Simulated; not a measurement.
# CdSnAs2: elastic constants, part 2 of 2

Aim: for CdSnAs2, relax to small forces and stress and get the elastic tensor.

DFT PBEsol, scalar-relativistic, plane waves, PAW. Earlier steps stand in the parts before.

**3. Elastic constants, atoms relaxed**

File input.yaml:

```yaml
crystal:
  lattice:
    - [-3.0512245512, 3.0512245512, 6.0021334125]
    - [3.0512245512, -3.0512245512, 6.0021334125]
    - [3.0512245512, 3.0512245512, -6.0021334125]
  atoms:
    - { symbol: Cd, position: [0.0, 0.0, 0.0] }
    - { symbol: Cd, position: [0.75, 0.25, 0.5] }
    - { symbol: Sn, position: [0.25, 0.75, 0.5] }
    - { symbol: Sn, position: [0.5, 0.5, 0.0] }
    - { symbol: As, position: [0.6239022876, 0.625, 0.4989022876] }
    - { symbol: As, position: [0.375, 0.8739022876, 0.9989022876] }
    - { symbol: As, position: [0.1260977124, 0.125, 0.5010977124] }
    - { symbol: As, position: [0.875, 0.3760977124, 0.0010977124] }
basis:
  ecutwfc: 420
kpoints:
  mp_grid: { grid: [8, 8, 8] }
hamiltonian:
  xc: pbesol
scf:
  occupations: { method: gaussian, width: 0.01 }
output:
  forces: true
  stress: true
  eigenvalues: true
elastic:
  mode: relaxed_ion
  stencil: two_point
```

Launch:

```bash
$ dft run input.yaml --threads 4 --pin off --max-ram 10240MiB --backend cpu --events-out ev --progress --plain --runs-dir out
```

What it wrote:

```text
Warning: RAYON_NUM_THREADS=4 ignored (pool sized by the plan → 4); use --threads N
Engine: dft, x86_64-unknown-linux-gnu
Pseudopotentials: kind: paw
Pseudopotential: Cd, paw, valence charge 20, recommended cutoff 420 eV (normal), Cd.paw
Pseudopotential: Sn, paw, valence charge 14, recommended cutoff 420 eV (normal), Sn.paw
Pseudopotential: As, paw, valence charge 15, recommended cutoff 420 eV (normal), As.paw
Functional definition: PBEsol
  exchange = pbesol_x
  correlation = pbesol_c
Crystal: 8 atoms, lattice volume = 223.519 Å³
Basis set: ecut = 420 eV, 4365 PW (Γ), exchange–correlation on 100×100×100 points (8 copies of the dense FFT grid, shifted against one another)
Bands: 77, of which v1, the nominal top of the filled ones, is band 64 counted from 1 (63 counted from 0)
Symmetry: 8 space group operations
Space group: I-42d (ITA 122), of the structure as read, at distance tolerance 6.1e-5 Å
k-points: 59 of 512 (time reversal used)
Non-local potential: Cd, projectors of the file, l = 0: 3, l = 1: 2, l = 2: 2, l = 3: 1
Non-local potential: Sn, projectors of the file, l = 0: 2, l = 1: 2, l = 2: 2, l = 3: 2
Non-local potential: As, projectors of the file, l = 0: 2, l = 1: 2, l = 2: 3, l = 3: 1
PAW form: soft (Blöchl's): semilocal exchange-correlation on the pseudo side does not see the compensation charge
PAW frozen core: Cd, regenerated for the run's functional, and the local potential with it (the file was generated under x = pbe(κ = 0.804, μ = 0.2195149727645171), c = pbe(β = 0.06672455060314922))
PAW frozen core: Sn, regenerated for the run's functional, and the local potential with it (the file was generated under x = pbe(κ = 0.804, μ = 0.2195149727645171), c = pbe(β = 0.06672455060314922))
PAW frozen core: As, regenerated for the run's functional, and the local potential with it (the file was generated under x = pbe(κ = 0.804, μ = 0.2195149727645171), c = pbe(β = 0.06672455060314922))
PAW one-centre angular grid: Cd, 590 points (default); XC on 64 Gauss nodes
PAW one-centre angular grid: Sn, 590 points (default); XC on 64 Gauss nodes
PAW one-centre angular grid: As, 590 points (default); XC on 64 Gauss nodes
Initial density: superposition of atomic densities (neutral atoms: chi_scale 0, normalization atom), corrected by the library's trained network
Initial wavefunctions: pseudopotential atomic-orbital guess
Functional: x = pbesol(κ = 0.804, μ = 0.12345679012345678), c = pbesol(β = 0.046)
SCF iter   1: F=—  HF=-47520.464810 eV  |F-HF|=—  |Δ(HF+E_count)|=         —  Δρ=3.76e-3  dr2=3.96e-2  ethr=1.77e-3  ⟨swp⟩=6.1  Hψ=17033  notcnv=0  defer=28
preconditioner: auto → Resta (q_TF=auto, 2.486 Å⁻¹)  ε∞=3.2  [insulator: Δε(μ)=0.108 eV  Ē_g=14.289 eV  σ=0.010 eV  W_gap=1.00  n_scr=60 (ndim 8)  ℏωp=21.1 eV  f_vac=0.133  D(μ)=0.00/eV (n_scr^D=0)  ε∞_Penn≈3.2]
SCF iter   2: F=—  HF=-47520.453146 eV  |F-HF|=—  |Δ(HF+E_count)|=   1.17e-2  Δρ=1.34e-3  dr2=5.75e-3  ethr=3.10e-5  ⟨swp⟩=3.4  Hψ=8746  notcnv=0  defer=436
SCF iter   3: F=—  HF=-47520.452210 eV  |F-HF|=—  |Δ(HF+E_count)|=   9.37e-4  Δρ=5.09e-4  dr2=9.96e-4  ethr=4.49e-6  ⟨swp⟩=2.7  Hψ=6661  notcnv=0  defer=436
SCF iter   4: F=—  HF=-47520.452297 eV  |F-HF|=—  |Δ(HF+E_count)|=   8.74e-5  Δρ=1.64e-4  dr2=9.79e-5  ethr=7.78e-7  ⟨swp⟩=2.0  Hψ=5961  notcnv=0  defer=436
SCF iter   5: F=—  HF=-47520.452368 eV  |F-HF|=—  |Δ(HF+E_count)|=   7.04e-5  Δρ=7.31e-5  dr2=1.22e-5  ethr=7.65e-8  ⟨swp⟩=2.0  Hψ=7411  notcnv=0  defer=436
SCF iter   6: F=—  HF=-47520.452369 eV  |F-HF|=—  |Δ(HF+E_count)|=   1.24e-6  Δρ=2.33e-5  dr2=1.05e-6  ethr=9.50e-9  ⟨swp⟩=2.0  Hψ=7765  notcnv=0  defer=436
SCF iter   7: F=—  HF=-47520.452356 eV  |F-HF|=—  |Δ(HF+E_count)|=   1.31e-5  Δρ=5.75e-6  dr2=5.45e-8  ethr=8.23e-10  ⟨swp⟩=2.0  Hψ=5641  notcnv=0  defer=436
SCF iter   8: F=—  HF=-47520.452356 eV  |F-HF|=—  |Δ(HF+E_count)|=   1.35e-7  Δρ=8.61e-7  dr2=1.38e-9  ethr=4.25e-11  ⟨swp⟩=2.0  Hψ=5641  notcnv=0  defer=436
SCF iter   9: F=—  HF=-47520.452356 eV  |F-HF|=—  |Δ(HF+E_count)|=   3.54e-9  Δρ=1.66e-7  dr2=9.74e-11  ethr=1.08e-12  ⟨swp⟩=2.0  Hψ=7411  notcnv=0  defer=436
SCF iter  10: F=—  HF=-47520.452356 eV  |F-HF|=—  |Δ(HF+E_count)|=  2.91e-11  Δρ=5.82e-8  dr2=9.99e-12  ethr=7.61e-14 (applied; sched 1.00e-12)  ⟨swp⟩=2.0  Hψ=7411  notcnv=0  defer=436
SCF iter  11: F=—  HF=-47520.452356 eV  |F-HF|=—  |Δ(HF+E_count)|=  7.28e-12  Δρ=1.24e-8  dr2=6.17e-13  ethr=7.80e-15 (applied; sched 1.00e-12)  ⟨swp⟩=2.0  Hψ=7411  notcnv=0  defer=436
SCF iter  12: F=-47520.452356 eV  HF=-47520.452356 eV  |F-HF|=1.46e-11  |Δ(HF+E_count)|=  1.46e-11  Δρ=3.35e-9  dr2=3.69e-14  ethr=1.00e-12  ⟨swp⟩=10.0  Hψ=19245  notcnv=0
SCF 1 converged in 12 iterations: F = -47520.452356 eV  dr2 = 3.69e-14
relax step   1: F+E_penalty+E_count = -47520.45235585 eV  Δ(F+E_penalty+E_count) = +0.000e0 eV  max|allowed force component| = 7.093e-5 eV/Å  Δτ_max = 0.0000 Å  (12 SCF iters, accepted)
[... from here on, the SCF cycles and remarks between the steps are left out ...]
relax step   2: F+E_penalty+E_count = -47520.45235585 eV  Δ(F+E_penalty+E_count) = -6.621e-10 eV  max|allowed force component| = 4.589e-5 eV/Å  Δτ_max = 0.0000 Å  (8 SCF iters, accepted)
relax step   1: F+E_penalty+E_count = -47520.45214262 eV  Δ(F+E_penalty+E_count) = +0.000e0 eV  max|allowed force component| = 7.446e-3 eV/Å  Δτ_max = 0.0000 Å  (12 SCF iters, accepted)
relax step   2: F+E_penalty+E_count = -47520.45214972 eV  Δ(F+E_penalty+E_count) = -7.094e-6 eV  max|allowed force component| = 2.287e-3 eV/Å  Δτ_max = 0.0015 Å  (10 SCF iters, accepted)
relax step   3: F+E_penalty+E_count = -47520.45215102 eV  Δ(F+E_penalty+E_count) = -1.303e-6 eV  max|allowed force component| = 4.855e-4 eV/Å  Δτ_max = 0.0003 Å  (8 SCF iters, accepted)
relax step   4: F+E_penalty+E_count = -47520.45215108 eV  Δ(F+E_penalty+E_count) = -6.020e-8 eV  max|allowed force component| = 2.731e-4 eV/Å  Δτ_max = 0.0001 Å  (7 SCF iters, accepted)
relax step   5: F+E_penalty+E_count = -47520.45215110 eV  Δ(F+E_penalty+E_count) = -2.168e-8 eV  max|allowed force component| = 1.069e-4 eV/Å  Δτ_max = 0.0001 Å  (7 SCF iters, accepted)
relax step   6: F+E_penalty+E_count = -47520.45215110 eV  Δ(F+E_penalty+E_count) = -1.528e-9 eV  max|allowed force component| = 5.563e-6 eV/Å  Δτ_max = 0.0000 Å  (5 SCF iters, accepted)
relax step   1: F+E_penalty+E_count = -47520.45214380 eV  Δ(F+E_penalty+E_count) = +0.000e0 eV  max|allowed force component| = 7.360e-3 eV/Å  Δτ_max = 0.0000 Å  (12 SCF iters, accepted)
relax step   2: F+E_penalty+E_count = -47520.45215211 eV  Δ(F+E_penalty+E_count) = -8.309e-6 eV  max|allowed force component| = 5.682e-5 eV/Å  Δτ_max = 0.0013 Å  (9 SCF iters, accepted)
relax step   3: F+E_penalty+E_count = -47520.45215211 eV  Δ(F+E_penalty+E_count) = -1.142e-9 eV  max|allowed force component| = 2.305e-7 eV/Å  Δτ_max = 0.0000 Å  (6 SCF iters, accepted)
relax step   1: F+E_penalty+E_count = -47520.45215965 eV  Δ(F+E_penalty+E_count) = +0.000e0 eV  max|allowed force component| = 5.719e-5 eV/Å  Δτ_max = 0.0000 Å  (12 SCF iters, accepted)
relax step   2: F+E_penalty+E_count = -47520.45215965 eV  Δ(F+E_penalty+E_count) = -7.567e-10 eV  max|allowed force component| = 3.822e-7 eV/Å  Δτ_max = 0.0000 Å  (5 SCF iters, accepted)
relax step   1: F+E_penalty+E_count = -47520.45214721 eV  Δ(F+E_penalty+E_count) = +0.000e0 eV  max|allowed force component| = 1.566e-4 eV/Å  Δτ_max = 0.0000 Å  (12 SCF iters, accepted)
relax step   2: F+E_penalty+E_count = -47520.45214721 eV  Δ(F+E_penalty+E_count) = -3.289e-9 eV  max|allowed force component| = 1.024e-4 eV/Å  Δτ_max = 0.0000 Å  (6 SCF iters, accepted)
relax step   3: F+E_penalty+E_count = -47520.45214721 eV  Δ(F+E_penalty+E_count) = -2.459e-9 eV  max|allowed force component| = 2.342e-8 eV/Å  Δτ_max = 0.0000 Å  (5 SCF iters, accepted)
relax step   1: F+E_penalty+E_count = -47520.45220449 eV  Δ(F+E_penalty+E_count) = +0.000e0 eV  max|allowed force component| = 1.780e-2 eV/Å  Δτ_max = 0.0000 Å  (12 SCF iters, accepted)
relax step   2: F+E_penalty+E_count = -47520.45225121 eV  Δ(F+E_penalty+E_count) = -4.672e-5 eV  max|allowed force component| = 1.348e-2 eV/Å  Δτ_max = 0.0018 Å  (10 SCF iters, accepted)
relax step   3: F+E_penalty+E_count = -47520.45227105 eV  Δ(F+E_penalty+E_count) = -1.984e-5 eV  max|allowed force component| = 6.902e-4 eV/Å  Δτ_max = 0.0012 Å  (9 SCF iters, accepted)
relax step   4: F+E_penalty+E_count = -47520.45227117 eV  Δ(F+E_penalty+E_count) = -1.183e-7 eV  max|allowed force component| = 1.181e-4 eV/Å  Δτ_max = 0.0001 Å  (7 SCF iters, accepted)
relax step   5: F+E_penalty+E_count = -47520.45227119 eV  Δ(F+E_penalty+E_count) = -2.405e-8 eV  max|allowed force component| = 5.091e-5 eV/Å  Δτ_max = 0.0001 Å  (7 SCF iters, accepted)
relax step   6: F+E_penalty+E_count = -47520.45227120 eV  Δ(F+E_penalty+E_count) = -4.322e-9 eV  max|allowed force component| = 6.585e-6 eV/Å  Δτ_max = 0.0000 Å  (6 SCF iters, accepted)
relax step   1: F+E_penalty+E_count = -47520.45220449 eV  Δ(F+E_penalty+E_count) = +0.000e0 eV  max|allowed force component| = 1.780e-2 eV/Å  Δτ_max = 0.0000 Å  (12 SCF iters, accepted)
relax step   2: F+E_penalty+E_count = -47520.45225121 eV  Δ(F+E_penalty+E_count) = -4.672e-5 eV  max|allowed force component| = 1.348e-2 eV/Å  Δτ_max = 0.0018 Å  (10 SCF iters, accepted)
relax step   3: F+E_penalty+E_count = -47520.45227105 eV  Δ(F+E_penalty+E_count) = -1.984e-5 eV  max|allowed force component| = 6.902e-4 eV/Å  Δτ_max = 0.0012 Å  (9 SCF iters, accepted)
relax step   4: F+E_penalty+E_count = -47520.45227117 eV  Δ(F+E_penalty+E_count) = -1.183e-7 eV  max|allowed force component| = 1.181e-4 eV/Å  Δτ_max = 0.0001 Å  (7 SCF iters, accepted)
relax step   5: F+E_penalty+E_count = -47520.45227119 eV  Δ(F+E_penalty+E_count) = -2.407e-8 eV  max|allowed force component| = 5.091e-5 eV/Å  Δτ_max = 0.0001 Å  (7 SCF iters, accepted)
relax step   6: F+E_penalty+E_count = -47520.45227120 eV  Δ(F+E_penalty+E_count) = -4.307e-9 eV  max|allowed force component| = 6.586e-6 eV/Å  Δτ_max = 0.0000 Å  (6 SCF iters, accepted)
relax step   1: F+E_penalty+E_count = -47520.45220494 eV  Δ(F+E_penalty+E_count) = +0.000e0 eV  max|allowed force component| = 1.804e-2 eV/Å  Δτ_max = 0.0000 Å  (11 SCF iters, accepted)
relax step   2: F+E_penalty+E_count = -47520.45225371 eV  Δ(F+E_penalty+E_count) = -4.877e-5 eV  max|allowed force component| = 1.120e-2 eV/Å  Δτ_max = 0.0017 Å  (9 SCF iters, accepted)
relax step   3: F+E_penalty+E_count = -47520.45226769 eV  Δ(F+E_penalty+E_count) = -1.399e-5 eV  max|allowed force component| = 1.823e-3 eV/Å  Δτ_max = 0.0006 Å  (8 SCF iters, accepted)
relax step   4: F+E_penalty+E_count = -47520.45226941 eV  Δ(F+E_penalty+E_count) = -1.717e-6 eV  max|allowed force component| = 1.405e-3 eV/Å  Δτ_max = 0.0006 Å  (8 SCF iters, accepted)
relax step   5: F+E_penalty+E_count = -47520.45226975 eV  Δ(F+E_penalty+E_count) = -3.409e-7 eV  max|allowed force component| = 4.374e-4 eV/Å  Δτ_max = 0.0001 Å  (7 SCF iters, accepted)
relax step   6: F+E_penalty+E_count = -47520.45226980 eV  Δ(F+E_penalty+E_count) = -5.240e-8 eV  max|allowed force component| = 9.115e-6 eV/Å  Δτ_max = 0.0001 Å  (7 SCF iters, accepted)
relax step   1: F+E_penalty+E_count = -47520.45220494 eV  Δ(F+E_penalty+E_count) = +0.000e0 eV  max|allowed force component| = 1.804e-2 eV/Å  Δτ_max = 0.0000 Å  (11 SCF iters, accepted)
relax step   2: F+E_penalty+E_count = -47520.45225371 eV  Δ(F+E_penalty+E_count) = -4.877e-5 eV  max|allowed force component| = 1.120e-2 eV/Å  Δτ_max = 0.0017 Å  (9 SCF iters, accepted)
relax step   3: F+E_penalty+E_count = -47520.45226769 eV  Δ(F+E_penalty+E_count) = -1.399e-5 eV  max|allowed force component| = 1.823e-3 eV/Å  Δτ_max = 0.0006 Å  (8 SCF iters, accepted)
relax step   4: F+E_penalty+E_count = -47520.45226941 eV  Δ(F+E_penalty+E_count) = -1.717e-6 eV  max|allowed force component| = 1.405e-3 eV/Å  Δτ_max = 0.0006 Å  (8 SCF iters, accepted)
relax step   5: F+E_penalty+E_count = -47520.45226975 eV  Δ(F+E_penalty+E_count) = -3.409e-7 eV  max|allowed force component| = 4.374e-4 eV/Å  Δτ_max = 0.0001 Å  (7 SCF iters, accepted)
relax step   6: F+E_penalty+E_count = -47520.45226980 eV  Δ(F+E_penalty+E_count) = -5.245e-8 eV  max|allowed force component| = 9.115e-6 eV/Å  Δτ_max = 0.0001 Å  (7 SCF iters, accepted)
iter 1 solved again at ethr=1.00e-12 eV; its pass at ethr=3.10e-3 eV (dr2=2.00e-13 eV) is discarded
SCF iter   1: F=—  HF=-47520.452270 eV  |F-HF|=—  |Δ(HF+E_count)|=         —  Δρ=1.27e-8  dr2=1.86e-13  ethr=1.00e-12  ⟨swp⟩=3.0  Hψ=28250  notcnv=0
SCF iter   2: F=-47520.452270 eV  HF=-47520.452270 eV  |F-HF|=1.46e-11  |Δ(HF+E_count)|=   4.60e-7  Δρ=5.95e-9  dr2=4.65e-14  ethr=1.00e-12  ⟨swp⟩=3.0  Hψ=34940  notcnv=0
SCF 49 converged in 2 iterations: F = -47520.452270 eV  dr2 = 4.65e-14
SCF converged after 10 iterations
Free energy (F): -47520.452356 eV
Harris-Foulkes:  -47520.452356 eV  (|F-HF|=7.28e-12)
Internal energy: -47520.452356 eV  (E = F + TS)
E sigma→0 (E₀):  -47520.452356 eV
Fermi energy:    8.212816 eV
--- Per-component energies (eV) ---
  E_band       = -2281.475815
  E_kinetic    = 1796.550771
  E_local      = -17760.641459  (includes V_loc(G=0)·N_el)
  E_nonlocal   = -2661.220540
  E_hartree    = 9081.913567
  E_xc         = -1421.921196
  E_vxc        = -950.435482  (∫ρ·V_xc dr)
  E_paw        = -23333.234376  (= ΣΔE_a)
  E_vpaw       = -869.556299  (= ΣTr[D̂ρ^β])
  E_aug_tail   = 0.000056  (compensation charges beyond the density's cutoff)
  E_ewald      = -13227.018494
  E_core_change = 5.119314  (= ΣΔE_core)
  E_smearing   = -0.000000  (= −TS)
  E_closure    = 0.000000  (closes the sum)
  Σ components = -47520.452356   (vs F -47520.452356, Δ=0.00e0)
--- Forces (eV/Å), atoms counted from 1 ---
  atom   1  Cd    -0.00000000     0.00000000     0.00000000
  atom   2  Cd    -0.00000000    -0.00000000     0.00000000
  atom   3  Sn    -0.00000000     0.00000000     0.00000000
  atom   4  Sn    -0.00000000     0.00000000    -0.00000000
  atom   5  As     0.00000000     0.00004596    -0.00000000
  atom   6  As     0.00004596     0.00000000     0.00000000
  atom   7  As    -0.00000000    -0.00004596     0.00000000
  atom   8  As    -0.00004596    -0.00000000     0.00000000
  max |Σ_I F_I| component: 2.25e-17 eV/Å
--- Stress (GPa, compression-positive) ---
        0.000396       0.000000       0.000000
        0.000000       0.000396      -0.000000
        0.000000      -0.000000       0.000838
  P = ⅓ Tr σ = 0.0005 GPa (0.005 kbar)
--- Band table (eV; the first three rows and the last of 59) ---
  k-point 0: bands = ["-93.9515", "-93.9515", "-55.0499", "-55.0498", "-55.0358", "-55.0358", "-55.0358", "-55.0358", "-27.0371", "-27.0370", "-27.0367", "-27.0367", "-27.0362", "-27.0360", "-27.0360", "-27.0360", "-26.9786", "-26.9784", "-26.9783", "-26.9783", "-26.9549", "-26.9546", "-26.9543", "-26.9543", "-26.9417", "-26.9415", "-26.9415", "-26.9415", "-13.3492", "-13.3473", "-13.3473", "-13.3354", "-13.3261", "-13.3261", "-13.2986", "-13.2941", "-13.2916", "-13.2865", "-3.9536", "-2.4102", "-2.4102", "-2.3927", "-0.1641", "-0.1571", "-0.1395", "-0.1395", "-0.0064", "0.0361", "0.0494", "0.3300", "0.3417", "0.3417", "0.5880", "2.0368", "3.8874", "4.7677", "4.7677", "5.0265", "5.1959", "6.0433", "6.0433", "7.7662", "8.1601", "8.1601", "8.2648", "9.5019", "9.9572", "11.2490", "11.2490", "11.5624", "12.2415", "12.4494", "12.4494", "12.4760", "13.5622", "13.5622", "14.0744"]
[... 3 lines left out ...]
--- Elastic constants: 4 strain directions × 2 members + reference (group order 8) ---
  dense FFT box of the reference and of every strained cell: 50×50×50
  strains applied: 11, 33, 23, 12; error gains: componentwise 1.00 (the most a stress slope's error grows in a printed constant), spectral 1.41 (1 for all six strains in a standard setting)
  reference relaxed by the batch: 2 steps; max|allowed force component| 7.09e-5 eV/Å at the deck's positions, 4.59e-5 at the last accepted step, 4.60e-5 by the solve of record
  largest displacement 1.4e-5 Å; the constants are those of the deck's cell at these positions:
  atoms:
    - { symbol: Cd, position: [-1.6892381264591827e-35, -2.083737513522853e-35, -3.550494483573032e-35] }
    - { symbol: Cd, position: [0.7499999999999999, 0.25, 0.5] }
    - { symbol: Sn, position: [0.25, 0.7499999999999999, 0.5] }
    - { symbol: Sn, position: [0.49999999999999994, 0.49999999999999994, -7.396863507443817e-36] }
    - { symbol: As, position: [0.6239000556831655, 0.625, 0.4989000556831654] }
    - { symbol: As, position: [0.375, 0.8739000556831655, 0.9989000556831655] }
    - { symbol: As, position: [0.12609994431683447, 0.12499999999999997, 0.5010999443168345] }
    - { symbol: As, position: [0.875, 0.3760999443168346, 0.0010999443168344947] }
  C = ∂σ_k/∂η_j (tension-positive GPa; Voigt order 11 22 33 23 13 12):
        75.709     44.608     44.475      0.000      0.000     -0.000
        44.608     75.709     44.475     -0.000      0.000     -0.000
        44.489     44.489     74.416     -0.000      0.000      0.000
        -0.000     -0.000     -0.000     32.645      0.000     -0.000
         0.000      0.000      0.000      0.000     32.645      0.000
        -0.000      0.000     -0.000      0.000     -0.000     32.678
  reference stress σ⁰ (GPa):     -0.000     -0.000     -0.001      0.000     -0.000     -0.000
  C* (energy form; C + prestress term) asymmetry max|C*_kj − C*_jk| = 1.351e-2 GPa — a small one proves nothing (zero by symmetry where the batch's group is 432, −43m or m−3m); a large one is finite-difference/SCF noise where every solve meets its electron count
  moduli (Voigt/Reuss/Hill, GPa): K = 54.77/54.77/54.77   G = 25.74/22.53/24.14   E = 63.13   ν = 0.308
  mechanically stable: yes (min eigenvalue of sym C = 30.40 GPa)
  the stresses are not corrected for the forces that the relaxations left standing (`elastic.f_tol`)
  strain η (Voigt 11):  stress-route row diagonal C_11 = 75.71 GPa, energy-path curvature d²(F+E_count+ΔE)/dδ²/Ω₀ = 75.71 GPa
         δ    σ_11 (GPa)             F (eV)   n_scf  n_hpsi   n_pw
    -2.000e-3      -0.1521      -47520.4521511       2   64554   4396   relax 6 steps, max|allowed force component| 5.56e-6 eV/Å
     2.000e-3       0.1507      -47520.4521521       2   64682   4408   relax 3 steps, max|allowed force component| 2.31e-7 eV/Å
  strain η (Voigt 33):  stress-route row diagonal C_33 = 74.42 GPa, energy-path curvature d²(F+E_count+ΔE)/dδ²/Ω₀ = 74.43 GPa
         δ    σ_33 (GPa)             F (eV)   n_scf  n_hpsi   n_pw
    -2.000e-3      -0.1500      -47520.4521597       2   36994   4396   relax 2 steps, max|allowed force component| 3.82e-7 eV/Å
     2.000e-3       0.1477      -47520.4521472       2   37159   4400   relax 3 steps, max|allowed force component| 2.34e-8 eV/Å
  strain η (Voigt 23):  stress-route row diagonal C_44 = 32.65 GPa, energy-path curvature d²(F+E_count+ΔE)/dδ²/Ω₀ = 32.65 GPa
         δ    σ_23 (GPa)             F (eV)   n_scf  n_hpsi   n_pw
    -2.000e-3      -0.0653      -47520.4522712       2   99641   4396   relax 6 steps, max|allowed force component| 6.59e-6 eV/Å
     2.000e-3       0.0653      -47520.4522712       2   99421   4396   relax 6 steps, max|allowed force component| 6.59e-6 eV/Å
  strain η (Voigt 12):  stress-route row diagonal C_66 = 32.68 GPa, energy-path curvature d²(F+E_count+ΔE)/dδ²/Ω₀ = 32.68 GPa
         δ    σ_12 (GPa)             F (eV)   n_scf  n_hpsi   n_pw
    -2.000e-3      -0.0654      -47520.4522698       2   64726   4404   relax 6 steps, max|allowed force component| 9.11e-6 eV/Å
     2.000e-3       0.0654      -47520.4522698       2   64740   4404   relax 6 steps, max|allowed force component| 9.11e-6 eV/Å
```

Run time: 46 min. Hardware: 4 threads of AMD EPYC (Zen 3), shared host; peak memory 2.4 GiB.

Derived from the tensor and the density, 5.660 g/cm³, with v_l = √((B+4G/3)/ρ), v_t = √(G/ρ), v_m = [(2/v_t³+1/v_l³)/3]^(−1/3) and Θ = (ħ/k_B)·v_m·(6π²n/V)^(1/3):

| quantity | value |
| --- | --- |
| bulk modulus B | 54.8 GPa |
| shear modulus G | 24.1 GPa |
| B/G | 2.27 |
| universal anisotropy index | 0.71 |
| sound speeds v_l, v_t | 3919, 2065 m/s |
| Debye temperature Θ | 227 K |

Young's modulus by Cartesian direction:

| direction | E (GPa) |
| --- | --- |
| (1, 0, 0) | 43 |
| (0, 1, 0) | 43 |
| (0, 0, 1) | 42 |
| (1, 1, 0) | 66 |
| (1, 0, 1) | 66 |
| (0, 1, 1) | 66 |
| (1, 1, 1) | 82 |

**4. Summary of results**

This closing draws on all 2 parts.

```
                    quantity           value
 C11, C12, C44 (relaxed-ion)  76, 45, 33 GPa
 C33, C13, C66 (relaxed-ion)  74, 44, 33 GPa
B, G, E (Hill) (relaxed-ion)  55, 24, 63 GPa
 Poisson ratio (relaxed-ion)            0.31
           Debye temperature           227 K
```

**Reading.** It is stable against strain: the least eigenvalue of C is 30 GPa. B/G = 2.27 lies over 1.75, which by Pugh's rule of thumb suggests ductile behaviour (a rule drawn from metals; insulators like this are brittle in practice); Young's modulus ranges from about 42 to 82 GPa with direction. Against the measured lattice constant a of CdSnAs2, 6.0944 Å (300 K; a printed reference work, data compilation), the calculated 6.102 Å is off by +0.1 %. That is the cell relaxed with PBEsol. A measured lattice constant c of CdSnAs2 is 11.9182 Å (300 K; a printed reference work, data compilation); the calculated 12.004 Å misses it by +0.7 %. The calculation is for a static lattice.
